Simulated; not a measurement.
# SiMo3: phonon spectrum

The task, for SiMo3: relax the cell, tighten the relaxation for response calculations and compute the phonon dispersion and the harmonic thermodynamics.

Program: an electronic-structure code. Level of theory: DFT PBEsol, scalar-relativistic, plane waves, PAW. These are calculated values, not measurements.

### Step 1. The starting structure

The structure is cubic, space group Pm-3n (No. 223). Conventional cell: a = 4.889 Å, b = 4.889 Å, c = 4.889 Å, α = 90.00°, β = 90.00°, γ = 90.00°. Si (site symmetry m-3) is surrounded by 12 Mo at 2.73 Å. Mo (site symmetry -4m2) is surrounded by 2 Mo at 2.44 Å and 4 Si at 2.73 Å.

Structure file:

```xyz
8
Lattice="4.8890 0.0000 0.0000 0.0000 4.8890 0.0000 0.0000 0.0000 4.8890" Properties=species:S:1:pos:R:3 pbc="T T T"
Si    0.0000    0.0000    0.0000
Si    2.4445    2.4445    2.4445
Mo    1.2223    0.0000    2.4445
Mo    2.4445    3.6668    0.0000
Mo    3.6668    0.0000    2.4445
Mo    2.4445    1.2223    0.0000
Mo    0.0000    2.4445    3.6668
Mo    0.0000    2.4445    1.2223
```

Source of the structure: the Crystallography Open Database.

(A quick probe on a coarse mesh, which set the mesh and smearing, is not shown.)

### Step 3. Full relaxation

File input.yaml:

```yaml
crystal:
  lattice:
    - [4.889, 0.0, 0.0]
    - [0.0, 4.889, 0.0]
    - [0.0, 0.0, 4.889]
  atoms:
    - { symbol: Si, position: [0.0, 0.0, 0.0] }
    - { symbol: Si, position: [0.5, 0.5, 0.5] }
    - { symbol: Mo, position: [0.25, 0.0, 0.5] }
    - { symbol: Mo, position: [0.5, 0.75, 0.0] }
    - { symbol: Mo, position: [0.75, 0.0, 0.5] }
    - { symbol: Mo, position: [0.5, 0.25, 0.0] }
    - { symbol: Mo, position: [0.0, 0.5, 0.75] }
    - { symbol: Mo, position: [0.0, 0.5, 0.25] }
basis:
  ecutwfc: 420
kpoints:
  mp_grid: { grid: [8, 8, 8] }
hamiltonian:
  xc: pbesol
scf:
  occupations: { method: gaussian, width: 0.1 }
output:
  forces: true
  stress: true
  eigenvalues: true
  write_density: true
  write_potential: true
  elf: true
  volumetric_format: npy
relax:
  adjacent_minimum: "off"
  f_tol: 0.005
  max_steps: 80
  cell: { stress_tol: 0.05 }
```

Command:

```bash
> dft run input.yaml --threads 8 --pin off --max-ram 22528MiB --backend cpu --events-out ev --progress --plain --runs-dir out
```

Further runs follow: tight relaxation for the response runs, with the smearing for a metal; force constants and dispersion.

What does the calculation give? Wanted: relaxed cell; volume; formation energy; highest frequency on the q mesh; zero-point energy.

As calculated:

| quantity | value |
| --- | --- |
| relaxed cell | a = 4.863 Å, b = 4.863 Å, c = 4.863 Å, α = 90.00°, β = 90.00°, γ = 90.00° |
| space group (0.01 Å) | Pm-3n (No. 223) |
| volume | 14.37 Å³/atom |
| formation energy (elements from runs with the same settings, not shown) | -0.37 eV/atom |
| highest frequency on the q mesh | 349 cm⁻¹ |
| zero-point energy | 42.7 meV/atom |
| S and C_V at 300 K | 3.04 and 2.69 k_B/atom |

What this shows: The relaxed volume is 1.6 % smaller than at the start. The start is a reported cell, which holds thermal expansion that this zero-temperature run lacks. Against the measured lattice constant a of SiMo3, 4.89 Å (a printed reference work, data compilation, original work of 1950), the calculated 4.863 Å is off by -0.6 %. That is the cell relaxed with PBEsol, without thermal expansion or zero-point motion. On the 2×2×2 q mesh all modes are real. At 300 K the heat capacity has reached 90 % of the Dulong–Petit value. For a metal these values are sensitive to the k mesh.

**Sources of the measured values.**

Mo₃Si, cubic A15 phase (Pm-3n): compiled measurements on bulk crystals

Q: What are the cell size and density?
A: A reference work gives a cubic cell edge of 4.890 Å [6]. Another gives a density of 8.97 g/cm³ [4], which agrees with that cell holding two formula units. Thermal expansion up to room temperature lengthens the edge by roughly 0.1%, and zero-point motion adds a little more, so a static calculation should be compared with a slightly smaller cell. The phase is known to form somewhat poor in silicon, which limits how finely an ideal 3:1 crystal can be tested.

Q: How strongly is it bound relative to the elements?
A: Compiled standard formation enthalpies are −125.2 kJ/mol [7], −113 kJ/mol [8] and −23.5 ± 4 kcal/mol [9], all per formula unit. The last, which rests on work of 1960 [9], is about −98 ± 17 kJ/mol; that range takes in the second value but not the first. The first two differ by about 0.03 eV per atom.

Q: What are the heat capacity and entropy?
A: The compiled molar Cp at 293 K is 22.33 cal/(mol·K) [5], and the standard molar entropy is 106.3 J/(mol·K) [7]. A harmonic calculation at fixed volume should fall slightly below this Cp, because it leaves out thermal expansion.

Q: Does it superconduct?
A: Yes, at low temperature. Reference works list critical temperatures of 1.30 K [2] and 1.4 K [3], and a highest reported value of 1.7 K [1].

Sources

[1] a printed reference work, on critical temperatures of A15 superconducting compounds
[2] a printed reference work, on critical temperatures of superconducting compounds and alloys
[3] a printed reference work, on superconducting transition temperatures of intermetallic compounds
[4] a printed reference work, on crystal structures and properties of metal silicides
[5] a printed reference work, on specific heat of refractory nitrides, aluminides and silicides
[6] a printed reference work, on crystal structures of refractory silicides and phosphides
[7] a printed reference work, on standard thermodynamic properties of inorganic substances
[8] a printed reference work, on thermodynamic data of molybdenum compounds
[9] a printed reference work, on heats of formation of silicides, phosphides and sulfides

From a printed reference work, data compilation, original work of 1950, for a bulk crystal of SiMo3: lattice constant a 4.89 Å.

Wall time of the runs: PBEsol single point (8 atoms), 1.2 s; PBEsol cell relaxation (2 runs, 8 atoms), 12 to 15 s each; PBEsol phonon run, 5.4 min. They ran on 8 threads of Intel Xeon at 2.7 GHz. Each time covers all that its run computed. The hosts were shared, so the times are rough. The program was a development build.
